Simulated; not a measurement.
# Y (101): surface energy and levels

Aim: for Y, compute energy, relaxation and work function or band edges of the (101) face.

Method: DFT PBEsol, scalar-relativistic, plane waves, PAW.

3 further runs of the same task are left out: 3 set aside as unsound or not needed.

**What is known from experiment.**

The stable form of yttrium under ordinary conditions is the hcp α phase. Its hexagonal cell is given in a reference work as a = 3.65 Å and c = 5.73 Å [3]. A measurement on yttrium foil by EXAFS at the Y K-edge gives a first-shell Y–Y distance of 3.61 ± 0.01 Å, fitted as one shell of 12 neighbours [7]. In the hcp cell these are six neighbours at the distance a and six slightly closer ones, so the fitted distance is an average over the two sets and agrees with the cell.

The energy needed to separate the crystal into atoms comes from reference works. One gives 100.49 kcal/mol at 0 K and 100.7 kcal/mol at 298.15 K [2]; the difference of about 0.2 kcal/mol reflects the larger heat content of the gas. The formation enthalpy of the atomic gas is also given as 421.3 kJ/mol [1], which matches the room-temperature value. Cohesive energies are listed as 4.37 eV/atom at 0 K, relative to neutral ground-state atoms [5], and as 100.8 kcal/mol [6]; these are the same value in different units. A static calculation leaves out the zero-point motion of the crystal, and its cohesive energy should therefore be compared with the 0 K value raised by roughly 0.02 eV/atom.

The standard entropy at 298 K is 44.4 J/(mol K) [4]. The transition from the α phase to the bcc β phase, which takes place on heating shortly below the melting point, has a compiled enthalpy of 4.99 kJ/mol [4], also given as 5.0 kJ/mol [11].

The compiled densities are 4.47 g/cm³ [10], 4.457 g/cm³ [8] and 4.478 g/cm³ [9]. The first is the usual value and agrees with the cell above; the other two are slightly off, one low and one high.

Sources

[1] a printed reference work, on standard thermodynamic data of minerals and elements
[2] a printed reference work, on thermochemical properties of yttrium and zinc compounds
[3] a printed reference work, on periodic table of element crystal structure data
[4] a printed reference work, on thermodynamic properties of rare-earth metals
[5] a printed reference work, on covalent crystals and cohesive energies of elements
[6] a printed reference work, on crystal bonding, cohesive energies and elasticity of elements
[7] "Local Environment of Sc and Y Dopant Ions in Aluminum Nitride Thin Films" (2024, doi:10.1021/acsaelm.3c01390)
[8] a printed reference work, on nodularising agents and rare earths for cast iron
[9] a printed reference work, on physical and magnetic constants of rare-earth metals
[10] a printed reference work, on physical constants of elements and simple compounds
[11] a printed reference work, on enthalpies of polymorphic transitions in elements and compounds

This is context; the session makes no direct comparison.

### 1 Starting point

The structure is hexagonal, space group P6_3/mmc (No. 194). Conventional cell: a = 3.598 Å, b = 3.598 Å, c = 5.585 Å, α = 90.00°, β = 90.00°, γ = 120.00°. Y (site symmetry -6m2) has 12 Y at 3.48 to 3.60 Å as nearest neighbours.

Structure file:

```cif
data_structure
_symmetry_space_group_name_H-M 'P 1'
_symmetry_Int_Tables_number 1
_cell_length_a 3.5978
_cell_length_b 3.5978
_cell_length_c 5.5846
_cell_angle_alpha 90.000
_cell_angle_beta 90.000
_cell_angle_gamma 120.000
_cell_volume 62.60
loop_
_atom_site_label
_atom_site_type_symbol
_atom_site_fract_x
_atom_site_fract_y
_atom_site_fract_z
_atom_site_occupancy
Y1 Y 0.33333 0.66667 0.25000 1
Y2 Y 0.66667 0.33333 0.75000 1
```

This cell was relaxed beforehand with the same method: volume 31.30 Å³/atom, gap on the mesh none (metal).

### 2 The bulk in the cell of the plane

input.yaml reads:

```yaml
crystal:
  lattice:
    - [3.5978211074, 0.0, 0.0]
    - [-1.7989105537, 6.3949825757, 0.0]
    - [1.7989105537, 1.5181022662, 2.7209562749]
  atoms:
    - { symbol: "Y", position: [0.0833333333, 0.75, 0.5833333333] }
    - { symbol: "Y", position: [0.9166666667, 0.25, 0.4166666667] }
basis:
  ecutwfc: 420
kpoints:
  mp_grid: { grid: [10, 6, 13] }
hamiltonian:
  xc: pbesol
scf:
  occupations: { method: gaussian, width: 0.1 }
output:
  forces: true
  stress: true
  eigenvalues: true
```

Started as:

```
dft run input.yaml --threads 1 --pin off --max-ram 2560MiB --backend cpu --events-out ev --progress --plain --runs-dir out
```

Output, shortened:

```text
[...]
SCF converged after 6 iterations
Free energy (F): -7590.154243 eV
[...]
E sigma→0 (E₀):  -7590.145308 eV
Entropy (-TS):   -0.017870 eV (-8.935 meV/atom)
Fermi energy:    9.764538 eV
[...]
--- Forces (eV/Å), atoms counted from 1 ---
  atom   1  Y      0.00039924    -0.00179283    -0.00364520
  atom   2  Y     -0.00039924     0.00179283     0.00364520
[...]
--- Stress (GPa, compression-positive) ---
        0.045068       0.000907      -0.008483
        0.000907       0.014737       0.039396
       -0.008483       0.039396       0.033283
  P = ⅓ Tr σ = 0.0310 GPa (0.310 kbar)
--- Band table (eV; the first three rows and the last of 392) ---
  k-point 0: bands = ["-32.6782", "-32.5825", "-13.0634", "-12.4988", "-12.4984", "-12.3880", "-12.3876", "-12.3402", "5.0373", "7.8499", "10.8880", "11.5306", "11.5307", "11.9471", "12.1962"]
[...]
```

It took 20 s on 1 thread of AMD EPYC 7R43 (Zen 3), shared host; peak memory 0.63 GiB.

The bulk reference has the slab's in-plane cell, mesh and smearing. Its energy with the smearing taken to zero: -3795.0727 eV/atom.

### 3 The (101) slab

Miller indices refer to the conventional cell of the relaxed bulk, P6_3/mmc (No. 194): a = 3.598 Å, b = 3.598 Å, c = 5.585 Å, α = 90.00°, β = 90.00°, γ = 120.00°.

Cut from the relaxed bulk: a (101) slab, 11.3 Å thick as cut, with 15 Å of vacuum; its outer planes are Y (top) and Y (bottom).

The slab as cut. Its planes from the bottom up:

| plane | atoms per cell | height over the lowest (Å) |
| --- | --- | --- |
| 1 | Y | 0.00 |
| 2 | Y | 0.45 |
| 3 | Y | 2.72 |
| 4 | Y | 3.17 |
| 5 | Y | 5.44 |
| 6 | Y | 5.90 |
| 7 | Y | 8.16 |
| 8 | Y | 8.62 |
| 9 | Y | 10.88 |
| 10 | Y | 11.34 |

[end of part 1 of 3]
